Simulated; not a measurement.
**BrCl: a ladder of functionals and wavefunction methods**

How much do the methods differ for BrCl? The plan is to run it at one geometry with functionals of several rungs and with coupled cluster. The yardstick is the atomisation energy at the CCSD(T) limit.

Program: an electronic-structure code, Gaussian basis. Level of theory: functionals in def2-TZVPP, the program's frozen cores in correlated methods. These are calculated values, not measurements.

Plan: LDA (SPW92), PBE-D4, revPBE-D4, BLYP-D4, r2SCAN-D4, B97M-V, PBE0-D4, B3LYP-D4, r2SCANh-D4, r2SCAN0-D4, HSE06-D4, BHLYP-D4, CAM-B3LYP-D4, LC-ωPBE, ωB97X-V, ωB97M-V, B2PLYP, PBE-QIDH; CCSD(T)/def2-SVP; CCSD(T)/def2-TZVPP; CCSD(T)/def2-QZVPP; extrapolation to the limit; RPA on PBE.

**Measured values to compare with.**

The values below refer to the gaseous diatomic molecule and come from reference works.

Microwave spectroscopy gives an equilibrium bond length r_e of 2.136091 ± 0.000021 Å [4]. Other compiled bond lengths are 2.138 Å [6] and 2.14 Å, the latter resting mainly on molecular spectroscopy [5]. Because r_e refers to the minimum of the potential curve, it can be compared directly with a calculated minimum, without a vibrational correction.

The energy for dissociation into gaseous Br and Cl atoms is listed as 51.5 kcal/mol at 298 K [1]. Compiled bond energies are 51.5 kcal/mol [2] and 52.1 kcal/mol [3]. The formation enthalpy at 298 K, combined with the well-known enthalpies of the atoms, leads to slightly more than 52 kcal/mol, which favours the higher figure at that temperature. A static calculation without spin–orbit coupling should give a larger well depth. Fine structure of the separated atoms, chiefly bromine, lowers the measured energy by about 4 kcal/mol, and zero-point motion lowers it by a further 0.6 kcal/mol or so. Thermal enthalpy at 298 K restores about 0.7 kcal/mol.

The standard enthalpy of formation of the gas is 14.6 kJ/mol [7], also given as 3.50 kcal/mol at 298 K [8]. At 0 K it is 5.28 kcal/mol [9]. The two temperatures involve different reference states, since bromine is liquid at 298 K and crystalline at 0 K.

The electric dipole moment has a magnitude of 0.52 D [10].

The nuclear quadrupole coupling constant eQq/h of ³⁵Cl, from hyperfine structure in the microwave rotational spectrum, is −103.6 MHz [12]; a 1955 compilation gives the same magnitude [11]. This is an early value, and later microwave work puts the magnitude roughly 1 % lower. For ⁷⁹Br the magnitude is 876.8 MHz [11].

Sources

[1] a printed reference work, on bond dissociation energies of gaseous molecules
[2] a printed reference work, on lone pairs, electronegativity and diatomic bond energies
[3] a printed reference work, on bond properties of heteronuclear diatomic molecules
[4] a printed reference work, on nuclear moments and diatomic microwave bond lengths
[5] a printed reference work, on bond energies and bond lengths of simple molecules
[6] a printed reference work, on bond force constants and lengths of diatomic molecules
[7] a printed reference work, on standard thermodynamic properties of inorganic substances
[8] a printed reference work, on thermodynamic properties of gaseous interhalogen compounds
[9] a printed reference work, on thermochemical properties of bromine and cadmium compounds
[10] a printed reference work, on molecular shape, bond polarity and dipole moments
[11] a printed reference work, on nuclear quadrupole coupling in diatomic halides
[12] a printed reference work, on nuclear quadrupole coupling constants and chemical bonding

Compared below:

Active Thermochemical Tables 1.112 reports, for the gas of BrCl at 298.15 K: enthalpy of formation 14.434 ± 0.059 kJ/mol.

The results are compared with them further down.

**1. The relaxed structure**

All runs share one geometry, relaxed beforehand with PBE0-D4 in a triple-zeta def2 set.

SMILES `ClBr`, 2 atoms, charge 0, spin multiplicity 1.

Atoms are counted from 1 here; the program's logs count them from 0.

Bond lengths: Cl1–Br2 2.133 Å.

**2. LDA**

This LDA is Slater exchange with PW92 correlation.

Input file in.yaml:

```yaml
crystal:
  periodic: [false, false, false]
  atoms:
    - {symbol: Cl, position_ang: [-0.000000, -0.000000, 0.001579]}
    - {symbol: Br, position_ang: [0.000000, 0.000000, 2.134486]}
basis:
  gaussian: {orbitals: def2-TZVPP}
hamiltonian: {xc: lda}
output: {orbitals: {seedname: orbitals}}
```

Run with:

```sh
$ dft run in.yaml --threads 2 --pin off --events-out ev --progress --plain --max-ram 32768MiB --backend cpu
```

The log of the run:

```text
Functional definition: SPW92
  name "SPW92"
  cite "Dirac, Proc. Camb. Phil. Soc. 26, 376 (1930) doi:10.1017/S0305004100016108"
  cite "Slater, Phys. Rev. 81, 385 (1951) doi:10.1103/PhysRev.81.385"
  cite "Perdew & Wang, Phys. Rev. B 45, 13244 (1992) doi:10.1103/PhysRevB.45.13244"
  exchange = slater_x
  correlation = pw_c
670 factors; their error is unknown
mean field evaluation 1: about -82431.3281 eV, gradient 1.5e1 eV
mean field evaluation 2: about -82431.1678 eV, gradient 1.6e1 eV
mean field evaluation 4: about -82431.5661 eV, gradient 9.3e-1 eV
mean field evaluation 8: about -82431.5369 eV, gradient 1.5e-2 eV
mean field -82431.53686954 eV, -3029.3031058529 hartree, gradient 3.2e-6 eV, S^2 0.000000; 0 other end points of the search recorded, 0 dependent functions left out
reference -82431.53689322 eV, -3029.3031067233 hartree; 26, 26 occupied and 64, 64 virtual orbitals, 670 factors
Total energy: -82431.53689322 eV, -3029.3031067233 hartree
```

It took 0.86 s on 2 threads of AMD EPYC 7R13, shared host.

Atomisation energy: 78.0 kcal/mol (free atoms -82428.155 eV, run apart). HOMO -7.13 eV, LUMO -4.53 eV.

**3. PBE-D4 (GGA)**

in.yaml, as its differences from that of step 2:

```diff
@@ -7,3 +7,3 @@
   gaussian: {orbitals: def2-TZVPP}
-hamiltonian: {xc: lda}
-output: {orbitals: {seedname: orbitals}}
+hamiltonian: {xc: pbe, dispersion: d4}
+output: {forces: true, orbitals: {seedname: orbitals}}
```

Same command.

The log of the run (excerpt; [...] marks lines left out):

```text
Functional definition: PBE
  name "PBE"
  cite "Perdew, Burke & Ernzerhof, Phys. Rev. Lett. 77, 3865 (1996) doi:10.1103/PhysRevLett.77.3865"
  parent pbe
[...]
670 factors; their error is unknown
[...]
mean field -82553.27863377 eV, -3033.7770331689 hartree, gradient 2.6e-5 eV, S^2 0.000000; 0 other end points of the search recorded, 0 dependent functions left out
[...]
reference -82553.27865908 eV, -3033.7770340993 hartree; 26, 26 occupied and 64, 64 virtual orbitals, 670 factors
Total energy: -82553.31379521 eV, -3033.7783253283 hartree
Atom 0 at    -0.000000    -0.000000     0.001579 Å, force     0.000000     0.000000    -0.486725 eV/Å
Atom 1 at     0.000000     0.000000     2.134486 Å, force    -0.000000    -0.000000     0.486725 eV/Å
Dipole moment:    -0.000000     0.000000     0.088792 e Å
```

Wall time 0.81 s (2 threads of AMD EPYC 7R13, shared host).

Atomisation energy: 62.2 kcal/mol (free atoms -82550.615 eV, run apart). HOMO -6.98 eV, LUMO -4.29 eV.

**4. revPBE-D4 (GGA)**

in.yaml, as its differences from that of step 3:

```diff
@@ -7,3 +7,3 @@
   gaussian: {orbitals: def2-TZVPP}
-hamiltonian: {xc: pbe, dispersion: d4}
-output: {forces: true, orbitals: {seedname: orbitals}}
+hamiltonian: {xc: {name: revPBE}, dispersion: d4}
+output: {orbitals: {seedname: orbitals}}
```

Same command.

The log of the run:

```text
Functional definition: revPBE
  name "revPBE"
  cite "Zhang & Yang, Phys. Rev. Lett. 80, 890 (1998) doi:10.1103/PhysRevLett.80.890"
  cite "Perdew, Burke & Ernzerhof, Phys. Rev. Lett. 77, 3865 (1996) doi:10.1103/PhysRevLett.77.3865"
  parameter kappa = 1.245
  parameter beta = 0.06672455060314922
  exchange = pbe_x(kappa = kappa, mu = beta*pi^2/3)
  correlation = pbe_c(beta = beta)
670 factors; their error is unknown
mean field evaluation 1: about -82560.4123 eV, gradient 1.2e1 eV
mean field evaluation 2: about -82560.1568 eV, gradient 1.5e1 eV
mean field evaluation 4: about -82560.6264 eV, gradient 7.1e-1 eV
mean field evaluation 8: about -82560.5951 eV, gradient 3.2e-2 eV
mean field -82560.59514641 eV, -3034.0459100493 hartree, gradient 8.5e-5 eV, S^2 0.000000; 0 other end points of the search recorded, 0 dependent functions left out
reference -82560.59517796 eV, -3034.0459112087 hartree; 26, 26 occupied and 64, 64 virtual orbitals, 670 factors
Total energy: -82560.68803320 eV, -3034.0493235759 hartree
```

Wall time 0.61 s (2 threads of AMD EPYC 7R13, shared host).

With the free atoms at this level, -82558.160 eV in sum, the atomisation energy is 58.3 kcal/mol. HOMO -6.94 eV, LUMO -4.21 eV.

**5. BLYP-D4 (GGA)**

in.yaml, as its differences from that of step 4:

```diff
@@ -7,3 +7,3 @@
   gaussian: {orbitals: def2-TZVPP}
-hamiltonian: {xc: {name: revPBE}, dispersion: d4}
+hamiltonian: {xc: {name: BLYP}, dispersion: d4}
 output: {orbitals: {seedname: orbitals}}
```

Launched as before.

The log of the run:

```text
Functional definition: BLYP
  name "BLYP"
  cite "Becke, Phys. Rev. A 38, 3098 (1988) doi:10.1103/PhysRevA.38.3098"
  cite "Lee, Yang & Parr, Phys. Rev. B 37, 785 (1988) doi:10.1103/PhysRevB.37.785"
  parameter beta = 0.0042
  parameter a = 0.04918
  parameter b = 0.132
  parameter c = 0.2533
  parameter d = 0.349
  exchange = b88_x(beta = beta)
  correlation = lyp_c(a = a, b = b, c = c, d = d)
670 factors; their error is unknown
mean field evaluation 1: about -82569.3397 eV, gradient 1.4e1 eV
mean field evaluation 2: about -82568.9815 eV, gradient 1.8e1 eV
mean field evaluation 4: about -82569.6025 eV, gradient 7.9e-1 eV
mean field evaluation 8: about -82569.5718 eV, gradient 1.4e-1 eV
mean field -82569.57180221 eV, -3034.3757960654 hartree, gradient 4.5e-5 eV, S^2 0.000000; 0 other end points of the search recorded, 0 dependent functions left out
reference -82569.57205001 eV, -3034.3758051717 hartree; 26, 26 occupied and 64, 64 virtual orbitals, 670 factors
Total energy: -82569.65009495 eV, -3034.3786732705 hartree
```

It took 0.71 s on 2 threads of AMD EPYC 7R13, shared host.

With the free atoms at this level, -82567.217 eV in sum, the atomisation energy is 56.1 kcal/mol. HOMO -6.82 eV, LUMO -4.17 eV.

**6. r2SCAN-D4 (meta-GGA)**

in.yaml, as its differences from that of step 5:

```diff
@@ -7,3 +7,3 @@
   gaussian: {orbitals: def2-TZVPP}
-hamiltonian: {xc: {name: BLYP}, dispersion: d4}
-output: {orbitals: {seedname: orbitals}}
+hamiltonian: {xc: r2scan, dispersion: d4}
+output: {forces: true, orbitals: {seedname: orbitals}}
```

Launched as before.

The log of the run (excerpt; [...] marks lines left out):

```text
Functional definition: r2SCAN
  name "r2SCAN"
  cite "Furness, Kaplan, Ning, Perdew & Sun, J. Phys. Chem. Lett. 11, 8208 (2020) doi:10.1021/acs.jpclett.0c02405"
  cite "Furness, Kaplan, Ning, Perdew & Sun, J. Phys. Chem. Lett. 11, 9248 (2020) doi:10.1021/acs.jpclett.0c03077"
  parent r2scan
[...]
670 factors; their error is unknown
[...]
mean field -82567.48353669 eV, -3034.2990537229 hartree, gradient 1.7e-5 eV, S^2 0.000000; 0 other end points of the search recorded, 0 dependent functions left out
[...]
reference -82567.48354320 eV, -3034.2990539621 hartree; 26, 26 occupied and 64, 64 virtual orbitals, 670 factors
Total energy: -82567.49025528 eV, -3034.2993006265 hartree
Atom 0 at    -0.000000    -0.000000     0.001579 Å, force     0.000000     0.000000    -0.255903 eV/Å
Atom 1 at     0.000000     0.000000     2.134486 Å, force    -0.000000    -0.000000     0.255903 eV/Å
Dipole moment:    -0.000000     0.000000     0.090355 e Å
```

It took 1.7 s on 2 threads of AMD EPYC 7R13, shared host.

With the free atoms at this level, -82565.047 eV in sum, the atomisation energy is 56.3 kcal/mol. HOMO -7.31 eV, LUMO -4.24 eV.

**7. B97M-V (meta-GGA)**

in.yaml, as its differences from that of step 6:

```diff
@@ -7,3 +7,3 @@
   gaussian: {orbitals: def2-TZVPP}
-hamiltonian: {xc: r2scan, dispersion: d4}
-output: {forces: true, orbitals: {seedname: orbitals}}
+hamiltonian: {xc: {name: B97M-V}}
+output: {orbitals: {seedname: orbitals}}
```

Launched as before.

The log of the run (excerpt; [...] marks lines left out):

```text
Functional definition: B97M-V
  name "B97M-V"
  cite "Mardirossian & Head-Gordon, J. Chem. Phys. 142, 074111 (2015) doi:10.1063/1.4907719"
  cite "Becke, J. Chem. Phys. 107, 8554 (1997) doi:10.1063/1.475007"
  cite "Vydrov & Van Voorhis, J. Chem. Phys. 133, 244103 (2010) doi:10.1063/1.3521275"
  # Of w^i u^j: cxij and so on, Table III.
[...]
  gx(w, u) = cx00 + cx01*u + cx02*u^2 + (cx10 + cx11*u)*w
  gss(w, u) = css00 + css02*u^2 + css10*w + (css32*w^3 + css42*w^4)*u^2
  gos(w, u) = cos00 + cos01*u + cos03*u^3 + cos10*w + cos32*w^3*u^2
[...]
      + integral(e_c_pw_mod_opposite_spin*gos(b97_w_opposite, b97_u_opposite)) + vv10(b, c)
670 factors; their error is unknown
[...]
mean field -82552.86662390 eV, -3033.7618920856 hartree, gradient 4.8e-5 eV, S^2 0.000000; 0 other end points of the search recorded, 0 dependent functions left out
reference -82552.86665893 eV, -3033.7618933730 hartree; 26, 26 occupied and 64, 64 virtual orbitals, 670 factors
Total energy: -82552.86665893 eV, -3033.7618933730 hartree
```

Run time: 2.2 s. Hardware: 2 threads of AMD EPYC 7R13, shared host.

With the free atoms at this level, -82550.439 eV in sum, the atomisation energy is 56.0 kcal/mol. HOMO -7.42 eV, LUMO -4.04 eV.

**8. PBE0-D4 (hybrid)**

in.yaml, as its differences from that of step 7:

```diff
@@ -7,3 +7,3 @@
   gaussian: {orbitals: def2-TZVPP}
-hamiltonian: {xc: {name: B97M-V}}
+hamiltonian: {xc: pbe0, dispersion: d4}
 output: {orbitals: {seedname: orbitals}}
```

Its log isn't repeated here (it stands with the study of this molecule's fields); it ends on a total energy of -82556.605610 eV.

Atomisation energy: 56.5 kcal/mol (free atoms -82554.157 eV, run apart). HOMO -8.34 eV, LUMO -3.31 eV.

**9. B3LYP-D4 (hybrid)**

B3LYP here takes the VWN-RPA correlation.

in.yaml, as its differences from that of step 8:

```diff
@@ -7,3 +7,3 @@
   gaussian: {orbitals: def2-TZVPP}
-hamiltonian: {xc: pbe0, dispersion: d4}
-output: {orbitals: {seedname: orbitals}}
+hamiltonian: {xc: {name: B3LYP}, dispersion: d4}
+output: {forces: true, orbitals: {seedname: orbitals}}
```

Same command.

The log of the run (excerpt; [...] marks lines left out):

```text
Functional definition: B3LYP
  name "B3LYP"
  cite "Stephens, Devlin, Chabalowski & Frisch, J. Phys. Chem. 98, 11623 (1994) doi:10.1021/j100096a001"
  cite "Becke, Phys. Rev. A 38, 3098 (1988) doi:10.1103/PhysRevA.38.3098"
  cite "Lee, Yang & Parr, Phys. Rev. B 37, 785 (1988) doi:10.1103/PhysRevB.37.785"
  cite "Vosko, Wilk & Nusair, Can. J. Phys. 58, 1200 (1980) doi:10.1139/p80-159"
[...]
726 factors; their error is unknown
[...]
mean field -82569.97807284 eV, -3034.3907262355 hartree, gradient 6.1e-5 eV, S^2 0.000000; 0 other end points of the search recorded, 0 dependent functions left out
[...]
reference -82569.97825812 eV, -3034.3907330444 hartree; 26, 26 occupied and 64, 64 virtual orbitals, 726 factors
Total energy: -82570.03729657 eV, -3034.3929026676 hartree
Atom 0 at    -0.000000    -0.000000     0.001579 Å, force     0.000000     0.000000    -0.576221 eV/Å
Atom 1 at     0.000000     0.000000     2.134486 Å, force     0.000000    -0.000000     0.576221 eV/Å
Dipole moment:    -0.000000     0.000000     0.093693 e Å
```

It took 1.5 s on 2 threads of AMD EPYC 7R13, shared host.

Atomisation energy: 53.3 kcal/mol (free atoms -82567.726 eV, run apart). HOMO -8.07 eV, LUMO -3.55 eV.

**10. r2SCANh-D4 (hybrid)**

in.yaml, as its differences from that of step 9:

```diff
@@ -7,3 +7,3 @@
   gaussian: {orbitals: def2-TZVPP}
-hamiltonian: {xc: {name: B3LYP}, dispersion: d4}
-output: {forces: true, orbitals: {seedname: orbitals}}
+hamiltonian: {xc: {name: r2SCANh}, dispersion: d4}
+output: {orbitals: {seedname: orbitals}}
```

Same command.

The log of the run (excerpt; [...] marks lines left out):

```text
Functional definition: r2SCANh
  name "r2SCANh"
  cite "Bursch, Neugebauer, Ehlert & Grimme, J. Chem. Phys. 156, 134105 (2022) doi:10.1063/5.0086040"
  cite "Furness, Kaplan, Ning, Perdew & Sun, J. Phys. Chem. Lett. 11, 8208 (2020) doi:10.1021/acs.jpclett.0c02405"
  cite "Furness, Kaplan, Ning, Perdew & Sun, J. Phys. Chem. Lett. 11, 9248 (2020) doi:10.1021/acs.jpclett.0c03077"
  parent r2scan
[...]
685 factors; their error is unknown
[...]
mean field -82567.40560358 eV, -3034.2961897338 hartree, gradient 4.7e-5 eV, S^2 0.000000; 0 other end points of the search recorded, 0 dependent functions left out
reference -82567.40560957 eV, -3034.2961899539 hartree; 26, 26 occupied and 64, 64 virtual orbitals, 685 factors
Total energy: -82567.41310506 eV, -3034.2964654083 hartree
```

It took 1.8 s on 2 threads of AMD EPYC 7R13, shared host.

Atomisation energy: 54.4 kcal/mol (free atoms -82565.053 eV, run apart). HOMO -7.81 eV, LUMO -3.86 eV.

**11. r2SCAN0-D4 (hybrid)**

in.yaml, as its differences from that of step 10:

```diff
@@ -7,3 +7,3 @@
   gaussian: {orbitals: def2-TZVPP}
-hamiltonian: {xc: {name: r2SCANh}, dispersion: d4}
+hamiltonian: {xc: {name: r2SCAN0}, dispersion: d4}
 output: {orbitals: {seedname: orbitals}}
```

Same command.

The log of the run (excerpt; [...] marks lines left out):

```text
Functional definition: r2SCAN0
  name "r2SCAN0"
  cite "Bursch, Neugebauer, Ehlert & Grimme, J. Chem. Phys. 156, 134105 (2022) doi:10.1063/5.0086040"
  cite "Furness, Kaplan, Ning, Perdew & Sun, J. Phys. Chem. Lett. 11, 8208 (2020) doi:10.1021/acs.jpclett.0c02405"
  cite "Furness, Kaplan, Ning, Perdew & Sun, J. Phys. Chem. Lett. 11, 9248 (2020) doi:10.1021/acs.jpclett.0c03077"
  parent r2scan
[...]
738 factors; their error is unknown
[...]
mean field -82567.30705077 eV, -3034.2925679851 hartree, gradient 7.7e-6 eV, S^2 0.000000; 0 other end points of the search recorded, 0 dependent functions left out
reference -82567.30705598 eV, -3034.2925681765 hartree; 26, 26 occupied and 64, 64 virtual orbitals, 738 factors
Total energy: -82567.31556979 eV, -3034.2928810530 hartree
```

Run time: 1.8 s. Hardware: 2 threads of AMD EPYC 7R13, shared host.

Atomisation energy: 51.7 kcal/mol (free atoms -82565.074 eV, run apart). HOMO -8.55 eV, LUMO -3.28 eV.

**12. HSE06-D4 (hybrid)**

HSE06 is the plane-wave form, built on full-range PBE exchange.

in.yaml, as its differences from that of step 11:

```diff
@@ -7,3 +7,3 @@
   gaussian: {orbitals: def2-TZVPP}
-hamiltonian: {xc: {name: r2SCAN0}, dispersion: d4}
+hamiltonian: {xc: hse06, dispersion: d4}
 output: {orbitals: {seedname: orbitals}}
```

Same command.

The log of the run (excerpt; [...] marks lines left out):

```text
Functional definition: HSE06
  name "HSE06"
  cite "Heyd, Scuseria & Ernzerhof, J. Chem. Phys. 118, 8207 (2003) doi:10.1063/1.1564060"
  cite "Krukau, Vydrov, Izmaylov & Scuseria, J. Chem. Phys. 125, 224106 (2006) doi:10.1063/1.2404663"
  cite "Heyd & Scuseria, J. Chem. Phys. 120, 7274 (2004) doi:10.1063/1.1668634"
  cite "Ernzerhof & Perdew, J. Chem. Phys. 109, 3313 (1998) doi:10.1063/1.476928"
  cite "Perdew, Burke & Ernzerhof, Phys. Rev. Lett. 77, 3865 (1996) doi:10.1103/PhysRevLett.77.3865"
  parent pbe
[...]
  # The whole range is PBE's own exchange, as in plane waves. The composition of these papers is wPBEh.
[...]
738 factors; their error is unknown
32 factors; integrals over basis functions are off by at most 2.5e-6 eV
[...]
mean field -82556.49394979 eV, -3033.8951938534 hartree, gradient 7.5e-5 eV, S^2 0.000000; 0 other end points of the search recorded, 0 dependent functions left out
reference -82556.49397519 eV, -3033.8951947866 hartree; 26, 26 occupied and 64, 64 virtual orbitals, 738 factors
Total energy: -82556.52159627 eV, -3033.8962098427 hartree
```

Run time: 1.2 s. Hardware: 2 threads of AMD EPYC 7R13, shared host.

Atomisation energy: 56.7 kcal/mol (free atoms -82554.065 eV, run apart). HOMO -7.94 eV, LUMO -3.69 eV.

**13. BHLYP-D4 (hybrid)**

in.yaml, as its differences from that of step 12:

```diff
@@ -7,3 +7,3 @@
   gaussian: {orbitals: def2-TZVPP}
-hamiltonian: {xc: hse06, dispersion: d4}
+hamiltonian: {xc: {name: BHLYP}, dispersion: d4}
 output: {orbitals: {seedname: orbitals}}
```

The command is unchanged.

The log of the run:

```text
Functional definition: BHLYP
  name "BHLYP"
  cite "Becke, J. Chem. Phys. 98, 1372 (1993) doi:10.1063/1.464304"
  cite "Becke, Phys. Rev. A 38, 3098 (1988) doi:10.1103/PhysRevA.38.3098"
  cite "Lee, Yang & Parr, Phys. Rev. B 37, 785 (1988) doi:10.1103/PhysRevB.37.785"
  parameter a = 0.5
  exchange = (1 - a)*b88_x + a*exact_x
  correlation = lyp_c
799 factors; their error is unknown
mean field evaluation 1: about -82567.3135 eV, gradient 1.0e1 eV
mean field evaluation 2: about -82567.4088 eV, gradient 7.5e0 eV
mean field evaluation 4: about -82567.5020 eV, gradient 4.4e-1 eV
mean field evaluation 8: about -82568.4762 eV, gradient 6.2e-2 eV
mean field -82568.47616967 eV, -3034.3355323119 hartree, gradient 2.1e-5 eV, S^2 0.000000; 0 other end points of the search recorded, 0 dependent functions left out
reference -82568.47629621 eV, -3034.3355369623 hartree; 26, 26 occupied and 64, 64 virtual orbitals, 799 factors
Total energy: -82568.52949779 eV, -3034.3374920842 hartree
```

It took 1.1 s on 2 threads of AMD EPYC 7R13, shared host.

Atomisation energy: 46.0 kcal/mol (free atoms -82566.533 eV, run apart). HOMO -9.53 eV, LUMO -2.21 eV.

**14. CAM-B3LYP-D4 (range-separated)**

in.yaml, as its differences from that of step 13:

```diff
@@ -7,3 +7,3 @@
   gaussian: {orbitals: def2-TZVPP}
-hamiltonian: {xc: {name: BHLYP}, dispersion: d4}
+hamiltonian: {xc: {name: CAM-B3LYP}, dispersion: d4}
 output: {orbitals: {seedname: orbitals}}
```

Same command.

The log of the run (excerpt; [...] marks lines left out):

```text
Functional definition: CAM-B3LYP
  name "CAM-B3LYP"
  cite "Yanai, Tew & Handy, Chem. Phys. Lett. 393, 51 (2004) doi:10.1016/j.cplett.2004.06.011"
  cite "Iikura, Tsuneda, Yanai & Hirao, J. Chem. Phys. 115, 3540 (2001) doi:10.1063/1.1383587"
  cite "Becke, Phys. Rev. A 38, 3098 (1988) doi:10.1103/PhysRevA.38.3098"
  cite "Lee, Yang & Parr, Phys. Rev. B 37, 785 (1988) doi:10.1103/PhysRevB.37.785"
  cite "Vosko, Wilk & Nusair, Can. J. Phys. 58, 1200 (1980) doi:10.1139/p80-159"
[...]
  # Exact exchange under (alpha + beta erf(omega r))/r, Becke's under what is left of 1/r.
[...]
726 factors; their error is unknown
105 factors; integrals over basis functions are off by at most 1.1e-4 eV
[...]
mean field -82572.56704530 eV, -3034.4858692184 hartree, gradient 9.1e-6 eV, S^2 0.000000; 0 other end points of the search recorded, 0 dependent functions left out
reference -82572.56713571 eV, -3034.4858725413 hartree; 26, 26 occupied and 64, 64 virtual orbitals, 726 factors
Total energy: -82572.59734374 eV, -3034.4869826659 hartree
```

Run time: 1.4 s. Hardware: 2 threads of AMD EPYC 7R13, shared host.

With the free atoms at this level, -82570.368 eV in sum, the atomisation energy is 51.4 kcal/mol. HOMO -9.69 eV, LUMO -2.14 eV.

(Part 1 of 2 ends here.)
